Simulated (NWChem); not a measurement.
# doublet [NF3]+ at 4 levels

Aim: a comparison of 4 runs (UHF/STO-3G, UHF/3-21G, UB3LYP/6-31G*) of doublet [NF3]+. 

The calculation is run with NWChem 7.3.0.

20 further runs of the same task are left out: 20 set aside as unsound or not needed.

**What is known from experiment.**

NF₃ is a trigonal pyramid with three equivalent N–F single bonds and a lone pair on nitrogen. Reference works give the bond length as 1.371 Å [4], 1.37 Å [5] and 1.36 ± 0.02 Å [6], and the F–N–F angle as 102.1° [5], 102.3° [7] and 102.5 ± 1.5° [6]. These compiled geometries are a guide rather than a fine test.

The compiled rotational constants are more precise: B₀ = 0.356282 cm⁻¹ for the ¹⁴N species [9], and 10680.96 MHz perpendicular to the symmetry axis, from rotational spectroscopy [10]. After conversion of units they agree to about one part in 10⁵. A bond length of 1.371 Å with an angle of 102.1° reproduces them to about 0.1%, whereas 1.36 Å with 102.5° gives a constant more than 1% too large, though still within the uncertainty of that bond length.

Two compiled fundamentals belong to the N–F stretches: ν₁, the symmetric one, at 1032 cm⁻¹ and ν₃, the degenerate one, at 905 cm⁻¹ [13].

The mean N–F bond energy is compiled as 66.7 kcal/mol [8]. Removing the first fluorine, NF₃ → NF₂ + F, takes 58.4 ± 4.4 kcal/mol [3], a different quantity. This was derived through a thermochemical cycle from the N₂F₄ dissociation enthalpy, measured by mass spectrometry, and literature formation enthalpies, among them −29.7 ± 1.8 kcal/mol for NF₃, quoted from earlier work [3].

For the formation enthalpy of the gas, reference works give a standard value of −132.1 kJ/mol [1], about −32 kcal/mol, and −30.06 ± 0.3 kcal/mol for the ideal gas at 0 K [2]. The gap between these two has the sign and rough size expected for warming from 0 K to room temperature. Putting the standard value into the cycle would raise the first dissociation energy by about 2 kcal/mol, well inside its uncertainty.

A static calculation should give harmonic stretching wavenumbers roughly 20 cm⁻¹ above the fundamentals, an equilibrium rotational constant slightly above B₀, and an atomisation energy larger by the zero-point energy, roughly 6 kcal/mol.

The compiled dipole moments are small and close together: 0.23 D [5], 0.235 D [11] and 0.24 D [12]. Reference works also give a ¹⁴N quadrupole coupling with a magnitude of 7.07 MHz in the gas [14] (the constant along the symmetry axis is negative) and an average ground-state dipole polarizability of 3.62 × 10⁻²⁴ cm³ [15]. The latter is a static value that likely includes a vibrational part, so a purely electronic polarizability should come out clearly lower. The compiled first ionisation energy, 13.2 eV [16], is an old value; the modern one is near 13 eV.

Sources

[1] a printed reference work, on standard thermodynamic data of inorganic substances
[2] a printed reference work, on enthalpies of formation of small gas molecules
[3] "Mass Spectrometric Study of NF2, NF3, N2F2, and N2F4" (1961, doi:10.6028/jres.065A.041)
[4] a printed reference work, on bond lengths, covalent radii and electronegativity differences
[5] a printed reference work, on dipole moments and bond data of small molecules
[6] a printed reference work, on bond lengths and angles of inorganic molecules
[7] a printed reference work, on bond angles and electron pair repulsion in molecules
[8] a printed reference work, on polar covalence and bond energies of gaseous halides
[9] a printed reference work, on rotational constants and geometries of four-atomic molecules
[10] a printed reference work, on rotational energy levels of symmetric rotor molecules
[11] a printed reference work, on permittivity and dipole moments of gases
[12] a printed reference work, on molecular shape and dipole moments of molecules
[13] a printed reference work, on rotational constants, vibrational frequencies and rotation barriers of molecules
[14] a printed reference work, on nuclear quadrupole resonance of inorganic compounds
[15] a printed reference work, on average electric dipole polarizabilities of molecules
[16] a printed reference work, on ionisation energies of atoms and small molecules

The runs below aren't set against these values.

### Step 1. Starting point

[NF3]+ has 4 atoms, charge +1, and is taken as a doublet. SMILES of the parent species: `FN(F)F`. The coordinates come from a PBE0-D4/def2-TZVP relaxation. That shape belongs to the parent species and isn't relaxed for this state.

Bond lengths: F1–N2 1.360 Å, N2–F3 1.360 Å, N2–F4 1.360 Å. Angles: F1–N2–F3 102.1°, F1–N2–F4 102.1°, F3–N2–F4 102.1°.

### Step 2. The energy at UHF/STO-3G (run 1)

The input, sp.nw:

```
START sp
memory 2200 mb
charge 1

GEOMETRY units angstrom noautosym nocenter noautoz
   F      0.614010     0.000340     1.066930
   N      0.353420    -0.074150    -0.266250
   F     -0.636280    -1.006490    -0.312240
   F     -0.331150     1.080310    -0.488440
END

BASIS spherical bse
   * library STO-3G
END

SCF
   doublet
   uhf
   thresh 1e-08
   maxiter 80
   noprint "final vectors analysis"
END

TASK scf energy
```

Started as:

```sh
$ nwchem sp.nw > sp.out
```

The program printed:

```text
[...]
  functions       =    20
[...]
  wavefunction    = UHF
[...]
         Total SCF energy =   -347.393338936604
      One electron energy =   -740.335461115642
      Two electron energy =    258.666052872627
 Nuclear repulsion energy =    134.276069306411
                       Sz =      0.5000
                 Sz(Sz+1) =      0.7500
                      S^2 =      0.7927
[...]
```

Wall time 1.2 s (1 thread of Intel Xeon 6975P-C (Granite Rapids), shared host); peak memory 0.096 GiB.

### Step 3. The energy at UHF/3-21G (run 2)

The input, f3n.nw:

```
start f3n
memory 2200 mb
charge 1

geometry units bohr noautosym nocenter noautoz
F      1.16031074     0.00064251     2.01620549
N      0.66786701    -0.14012319    -0.50313958
F     -1.20239494    -1.90199045    -0.59004809
F     -0.62578281     2.04149003    -0.92301783
end

basis spherical bse
* library 3-21G
end

scf
nopen 1
uhf
thresh 1e-08
maxiter 80
end

task scf energy
```

Started as:

```sh
$ nwchem f3n.nw > f3n.out
```

The program printed:

```text
[...]
  functions       =    36
[...]
  wavefunction    = UHF
[...]
         Total SCF energy =   -350.144858827847
      One electron energy =   -742.356985884658
      Two electron energy =    257.936067495392
 Nuclear repulsion energy =    134.276059561419
                       Sz =      0.5000
                 Sz(Sz+1) =      0.7500
                      S^2 =      0.7823
[...]
```

It took 1.5 s on 1 thread of Intel Xeon 6975P-C (Granite Rapids), shared host; peak memory 0.097 GiB.

### Step 4. A single-point energy at UB3LYP/6-31G(d) (spherical functions) (run 3)

The input, m1.nw:

```
start m1
title "F3N B3LYP"
memory stack 880 mb heap 220 mb global 1100 mb
charge 1

geometry units angstroms noautosym nocenter noautoz
 F      0.614010     0.000340     1.066930
 N      0.353420    -0.074150    -0.266250
 F     -0.636280    -1.006490    -0.312240
 F     -0.331150     1.080310    -0.488440
end

basis spherical bse
 * library 6-31G*
end

dft
 xc b3lyp
 mult 2
 grid xfine
 convergence energy 1e-08
 iterations 100
 mulliken
 noprint "final vectors analysis"
end

task dft
```

Started as:

```sh
$ nwchem m1.nw > m1.out
```

The program printed:

```text
[...]
          Wavefunction type:  spin polarized.
          No. of atoms     :     4
          No. of electrons :    33
[...]
          Charge           :     1
          Spin multiplicity:     2
[...]
          AO basis - number of functions:    56
[...]
              XC Information
              --------------
                         B3LYP Method XC Potential
                     Hartree-Fock (Exact) Exchange  0.200
                        Slater Exchange Functional  0.800 local
                    Becke 1988 Exchange Functional  0.720 non-local
              Lee-Yang-Parr Correlation Functional  0.810
                  VWN I RPA Correlation Functional  0.190 local
[...]
 d= 0,ls=0.0,diis     1   -353.1538717391 -4.87D+02  2.36D-02  1.06D+00     1.0
[...]
 d= 0,ls=0.0,diis    11   -353.5883201447 -8.44D-10  1.33D-07  1.47D-10     9.8
[...]
         Total DFT energy =     -353.588320144733
      One electron energy =     -746.177624999300
           Coulomb energy =      295.955691568478
    Exchange-Corr. energy =      -37.642456020323
 Nuclear repulsion energy =      134.276069306411
[...]
      Total Density - Mulliken Population Analysis
     ---------------------------------------------
    Atom       Charge   Shell Charges
 -----------   ------   -------------------------------------------------------
    1 F    9     9.01   2.00  0.98  3.21  1.03  1.76  0.03
    2 N    7     5.97   2.00  0.95  2.03  0.42  0.45  0.12
    3 F    9     9.01   2.00  0.98  3.21  1.03  1.76  0.03
    4 F    9     9.01   2.00  0.98  3.21  1.03  1.76  0.03
[...]
      <S2> =      0.7569 (Exact =     0.7500)
[...]
```

Wall time 11 s (1 thread of Intel Xeon 6975P-C (Granite Rapids), shared host); peak memory 0.12 GiB.

### Step 5. The energy at UB3LYP/6-31G(d) (Cartesian functions) (run 4)

The input, run.nw:

```
start run
title "F3N energy"
memory total 2200 mb
charge 1
geometry units angstrom noautosym nocenter noautoz
   F        0.614010       0.000340       1.066930
   N        0.353420      -0.074150      -0.266250
   F       -0.636280      -1.006490      -0.312240
   F       -0.331150       1.080310      -0.488440
end
basis
   * library 6-31G*
end
dft
   xc b3lyp
   mult 2
   grid xfine
   convergence energy 1e-08
   iterations 100
   mulliken
end
task dft energy
```

Started as:

```sh
$ nwchem run.nw > run.out
```

The program printed:

```text
[...]
          Wavefunction type:  spin polarized.
          No. of atoms     :     4
          No. of electrons :    33
[...]
          Charge           :     1
          Spin multiplicity:     2
[...]
          AO basis - number of functions:    60
[...]
              XC Information
              --------------
                         B3LYP Method XC Potential
                     Hartree-Fock (Exact) Exchange  0.200
                        Slater Exchange Functional  0.800 local
                    Becke 1988 Exchange Functional  0.720 non-local
              Lee-Yang-Parr Correlation Functional  0.810
                  VWN I RPA Correlation Functional  0.190 local
[...]
 d= 0,ls=0.0,diis     1   -353.1570548331 -4.87D+02  2.31D-02  1.09D+00     1.1
[...]
 d= 0,ls=0.0,diis    11   -353.5924475865 -9.03D-10  1.32D-07  1.41D-10    11.2
[...]
         Total DFT energy =     -353.592447586462
      One electron energy =     -746.152652646995
           Coulomb energy =      295.902307888394
    Exchange-Corr. energy =      -37.618172134272
 Nuclear repulsion energy =      134.276069306411
[...]
      Total Density - Mulliken Population Analysis
     ---------------------------------------------
    Atom       Charge   Shell Charges
 -----------   ------   -------------------------------------------------------
    1 F    9     8.97   1.99  1.00  3.21  0.94  1.74  0.08
    2 N    7     6.08   1.99  0.94  2.04  0.53  0.48  0.11
    3 F    9     8.97   1.99  1.00  3.21  0.94  1.74  0.08
    4 F    9     8.97   1.99  1.00  3.21  0.94  1.74  0.08
[...]
      <S2> =      0.7570 (Exact =     0.7500)
[...]
```

Run time: 12 s. Hardware: 1 thread of Intel Xeon 6975P-C (Granite Rapids), shared host; peak memory 0.11 GiB.

### Step 6. All runs side by side

```
run                                level  iteration cap  module  energy (Eh)   ⟨S²⟩  wall time
  1                           UHF/STO-3G             80     scf  -347.393339  0.793      1.2 s
  2                            UHF/3-21G             80     scf  -350.144859  0.782      1.5 s
  3  UB3LYP/6-31G* (spherical functions)            100     dft  -353.588320  0.757       11 s
  4  UB3LYP/6-31G* (Cartesian functions)            100     dft  -353.592448  0.757       12 s
```

### Step 7. Summary of results

| quantity | value |
| --- | --- |
| run 4: total energy | -353.59245 Eh |
| run 4: HOMO energy (highest over α and β) | -20.58 eV |
| run 4: LUMO energy (lowest over α and β) | -16.61 eV |
| run 4: ⟨S²⟩ | 0.757 |

In words: In run 1 the basis is minimal, so the values are rough. All runs together took 25 s, the longest 12 s.
